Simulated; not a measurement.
# NO2 (nitrogen dioxide): levels of theory compared

We compute a comparison of 6 runs (UHF/STO-3G, U-r2SCAN/STO-3G, U-wB97M-V/STO-3G, U-wB97X/STO-3G, UPBE0/STO-3G, UMP2/STO-3G) of NO2 (nitrogen dioxide). 

Program for the calculation: unnamed code.

45 further runs of the same task are left out: 11 that didn't finish, 34 set aside as unsound or not needed.

**What is known from experiment.**

Nitrogen dioxide is a bent molecule. In the gas phase, a compiled structure gives an N–O bond length of 1.188 ± 0.005 Å and an O–N–O angle of 134.10 ± 0.25° [4].

Its compiled enthalpy of formation from the elements, for the ideal gas at 0 K, is 8.59 ± 0.2 kcal/mol [1]. At 298 K, reference works give 34.23 ± 0.5 kJ/mol [2] and 7.93 kcal/mol [3]. The second of these is about 33 kJ/mol, so the two differ by roughly 1 kJ/mol, more than the uncertainty attached to the first. The molar heat capacity of the gas at constant volume is listed as 6.9 cal/(mol K) at room temperature [8].

The first adiabatic ionisation energy is 9.586 ± 0.002 eV [6] and the electron affinity 2.273 eV [7], both compiled values. The gas-phase proton affinity is tabulated as 591.0 kJ/mol [5]. For the oxygen 1s level, a compilation of gas-phase photoelectron data gives a binding energy of 541.3 eV [11].

The permanent electric dipole moment is listed as 0.316 × 10⁻¹⁸ esu cm, and the mean polarisability volume as 30.2 × 10⁻²⁵ cm³ [9].

In the near infrared, the ν₁+3ν₃ combination band of the main isotopologue, ¹⁶O¹⁴N¹⁶O, is centred at 5984.7 cm⁻¹, a value quoted from earlier work [10]. The same band of ¹⁸O¹⁴N¹⁸O was first observed at 5854 cm⁻¹, with a Fourier-transform spectrometer coupled to an optical cavity that lengthens the absorption path [10]. That measurement was made at room temperature on a gas mixture at a total pressure of 8.2 mbar, prepared by oxygen exchange between NO₂ and H₂¹⁸O [10]. Replacing both oxygen atoms thus lowers the band centre by about 131 cm⁻¹. Because of anharmonicity, both centres lie below the corresponding sums of harmonic wavenumbers.

Sources

[1] a printed reference work, on enthalpies of formation of small gas molecules
[2] a printed reference work, on thermodynamic properties of minerals and nitrogen compounds
[3] a printed reference work, on thermochemical properties of nickel, niobium and nitrogen compounds
[4] a printed reference work, on bond lengths and angles of inorganic molecules
[5] a printed reference work, on gas-phase proton affinities and ionisation energies
[6] a printed reference work, on ionisation energies of gas-phase atoms and small molecules
[7] a printed reference work, on electron affinities and ionization of atoms and molecules
[8] a printed reference work, on kinetic theory and specific heats of gases
[9] a printed reference work, on physical properties of adsorbate gases and vapors
[10] "Experimental observation of the ν1+3ν3 combination bands of 16O14N18O and 18O14N18O in the near infrared spectral region" (2024, doi:10.1016/j.heliyon.2024.e24853)
[11] a printed reference work, on core-level binding energies from photoelectron spectroscopy

This is context; the session makes no direct comparison.

### Step 1. Starting point

The species is NO2 (3 atoms), meant as a doublet with charge 0. SMILES: `[O]N=O`. The O3–N2 distance was set to 1.774 Å, away from the relaxed value.

Bond lengths: O1–N2 1.183 Å. A long bond or contact: N2–O3 1.774 Å.

### Step 2. The energy at UHF/STO-3G (run 1)

job.yaml

```yaml
crystal:
  periodic: [false, false, false]
  atoms:
    - {symbol: O, position_ang: [0.049173, -1.632417, -0.144966]}
    - {symbol: "N", position_ang: [-0.426057, -0.559337, -0.291476]}
    - {symbol: O, position_ang: [0.055690, 1.091300, 0.145270]}
basis:
  gaussian: {orbitals: STO-3G}
magnetization: {spin_polarized: true, initial_magnetization: 1}
hamiltonian: {xc: hf}
accuracy: high
```

The run is started by

```bash
$ dft run job.yaml --threads 1 --pin off --max-ram 3480MiB --events-out events.jsonl --progress --plain --runs-dir runs
```

Standard output (excerpt; [...] marks lines left out):

```text
Warning: RAYON_NUM_THREADS=1 ignored (pool sized by the plan → 1); use --threads N
Functional definition: HF
  name "HF"
[...]
249 factors; integrals over basis functions are off by at most 4.4e-8 eV
[...]
mean field -5477.90479400 eV, -201.3092881222 hartree, gradient 5.0e-8 eV, S^2 1.904798; 15 other end points of the search recorded, 0 dependent functions left out
reference -5477.90479400 eV, -201.3092881222 hartree; 12, 11 occupied and 3, 4 virtual orbitals, 249 factors
Total energy: -5477.90479400 eV, -201.3092881222 hartree
```

It took 0.83 s on 1 thread of Arm Neoverse V1, shared host.

### Step 3. The energy at U-r2SCAN/STO-3G (run 2)

molecule.yaml

```yaml
crystal:
  periodic: [false, false, false]
  atoms:
    - symbol: O
      position_ang: [0.049173, -1.632417, -0.144966]
    - symbol: "N"
      position_ang: [-0.426057, -0.559337, -0.291476]
    - symbol: O
      position_ang: [0.055690, 1.091300, 0.145270]
basis:
  gaussian: {orbitals: STO-3G}
accuracy: high
magnetization: {spin_polarized: true, initial_magnetization: 1}
hamiltonian: {xc: r2scan}
```

The run is started by

```bash
$ dft run molecule.yaml --threads 1 --pin off --max-ram 3480MiB --events-out events.jsonl --progress --plain --runs-dir runs
```

Standard output:

```text
Warning: RAYON_NUM_THREADS=1 ignored (pool sized by the plan → 1); use --threads N
Functional definition: r2SCAN
  name "r2SCAN"
  parameter k0 = 0.174
  parameter k1 = 0.065
  parameter a1 = 4.9479
  exchange = r2scan_x(k0 = k0, k1 = k1, a1 = a1)
  correlation = r2scan_c
249 factors; integrals over basis functions are off by at most 4.4e-8 eV
mean field evaluation 1: about -5491.3445 eV, gradient 3.0e1 eV
mean field evaluation 2: about -5308.2923 eV, gradient 9.4e1 eV
mean field evaluation 4: about -5494.7365 eV, gradient 3.7e1 eV
mean field evaluation 8: about -5499.9728 eV, gradient 1.2e1 eV
mean field evaluation 16: about -5501.1415 eV, gradient 1.9e-8 eV
mean field evaluation 32: about -5500.7114 eV, gradient 2.3e0 eV
mean field -5501.14154164 eV, -202.1632228476 hartree, gradient 2.8e-8 eV, S^2 0.982234; 4 other end points of the search recorded, 0 dependent functions left out
reference -5501.14154182 eV, -202.1632228541 hartree; 12, 11 occupied and 3, 4 virtual orbitals, 249 factors
Total energy: -5501.14154182 eV, -202.1632228541 hartree
```

Run time: 4.2 s. Hardware: 1 thread of Arm Neoverse V1, shared host; peak memory 0.17 GiB.

### Step 4. The energy at U-wB97M-V/STO-3G (run 3)

job.yaml

```yaml
crystal:
  periodic: [false, false, false]
  atoms:
    - symbol: O
      position_ang: [0.049173, -1.632417, -0.144966]
    - symbol: "N"
      position_ang: [-0.426057, -0.559337, -0.291476]
    - symbol: O
      position_ang: [0.055690, 1.091300, 0.145270]
basis:
  gaussian:
    orbitals: STO-3G
total_charge: 0
magnetization:
  spin_polarized: true
  initial_magnetization: 1
hamiltonian:
  xc: {name: wB97M-V}
accuracy: high
```

The run is started by

```bash
$ dft run job.yaml --threads 1 --pin off --max-ram 3480MiB --events-out events.jsonl --progress --plain --runs-dir runs
```

Standard output (excerpt; [...] marks lines left out):

```text
Warning: RAYON_NUM_THREADS=1 ignored (pool sized by the plan → 1); use --threads N
Functional definition: wB97M-V
  name "wB97M-V"
[...]
  gx(w, u) = 1 - cx + cx01*u + cx10*w
  gss(w, u) = css00 + css04*u^4 + css10*w + css20*w^2 + css43*w^4*u^3
  gos(w, u) = cos00 + cos10*w + (cos20 + cos21*u)*w^2 + (cos60 + cos61*u)*w^6
[...]
      + integral(e_c_pw_mod_opposite_spin*gos(b97_w_opposite, b97_u_opposite)) + vv10(b, c)
249 factors; integrals over basis functions are off by at most 4.4e-8 eV
116 factors; integrals over basis functions are off by at most 9.0e-10 eV
[...]
mean field -5502.28604553 eV, -202.2052825899 hartree, gradient 2.7e-8 eV, S^2 1.113900; 2 other end points of the search recorded, 0 dependent functions left out
reference -5502.28604642 eV, -202.2052826226 hartree; 12, 11 occupied and 3, 4 virtual orbitals, 249 factors
Total energy: -5502.28604642 eV, -202.2052826226 hartree
```

Run time: 20 s. Hardware: 1 thread of Arm Neoverse V1, shared host; peak memory 0.35 GiB.

Runs 4 to 5 aren't shown in full; the table further down has their settings and results.

### Step 5. A single-point energy at UMP2/STO-3G (run 6)

input.yaml

```yaml
basis:
  gaussian:
    orbitals: STO-3G
crystal:
  periodic: [false, false, false]
  atoms:
    - {symbol: O, position_ang: [0.049173, -1.632417, -0.144966]}
    - {symbol: N, position_ang: [-0.426057, -0.559337, -0.291476]}
    - {symbol: O, position_ang: [0.055690, 1.091300, 0.145270]}
magnetization:
  spin_polarized: true
  initial_magnetization: 1
correlation:
  method: mp2
  frozen_orbitals: {"N": 1, O: 1}
accuracy: high
```

The run is started by

```bash
$ dft run input.yaml --threads 1 --pin off --max-ram 3480MiB --events-out events.jsonl --progress --plain --runs-dir runs
```

Standard output (excerpt; [...] marks lines left out):

```text
Warning: RAYON_NUM_THREADS=1 ignored (pool sized by the plan → 1); use --threads N
[... 2 set-up lines as earlier in the session ...]
[...]
249 factors; integrals over basis functions are off by at most 4.4e-8 eV
[...]
mean field -5477.90479400 eV, -201.3092881222 hartree, gradient 5.0e-8 eV, S^2 1.904798; 31 other end points of the search recorded, 0 dependent functions left out
3 core orbitals not correlated: weight in the atoms' cores, before any rotation towards them, 1.000 or more for the frozen orbitals, at most 0.000 for the correlated occupied ones
reference -5477.90479400 eV, -201.3092881222 hartree; 9, 8 occupied and 3, 4 virtual orbitals, 249 factors
second order -2.27499914 eV of doubles, -0.00000000 eV of singles
Total energy: -5480.17979314 eV, -201.3928927985 hartree
```

It took 1.2 s on 1 thread of Arm Neoverse V1, shared host.

### Step 6. The series

```csv
run,level,frozen core orbitals,energy (Eh),⟨S²⟩,wall time
1,UHF/STO-3G,–,-201.309288,1.905,0.83 s
2,U-r2SCAN/STO-3G,–,-202.163223,0.982,4.2 s
3,U-wB97M-V/STO-3G,–,-202.205283,1.114,20 s
4,U-wB97X/STO-3G,–,-202.174352,1.190,8.1 s
5,UPBE0/STO-3G,–,-202.019119,1.095,1.7 s
6,UMP2/STO-3G,3,-201.392893,1.905,1.2 s
```

### Step 7. Results

| quantity | value |
| --- | --- |
| run 6: total energy | -201.39289 Eh |
| run 6: correlation energy (3 core orbitals frozen) | -83.6 mEh |
| run 6: ⟨S²⟩ of the reference determinant | 1.905 |

In words: Totals of different functionals can't be ranked against each other. In runs 1, 2, 3, 4, 5, 6 the basis is minimal, so the values are rough. Spin contamination of the reference: run 1 ⟨S²⟩ = 1.90, run 6 ⟨S²⟩ = 1.90, run 4 ⟨S²⟩ = 1.19, run 3 ⟨S²⟩ = 1.11, run 5 ⟨S²⟩ = 1.10, run 2 ⟨S²⟩ = 0.98. Where it is this large, the reference is a mixture of spin states, and values that rest on it are in doubt. All runs together took 36 s, the longest 20 s.
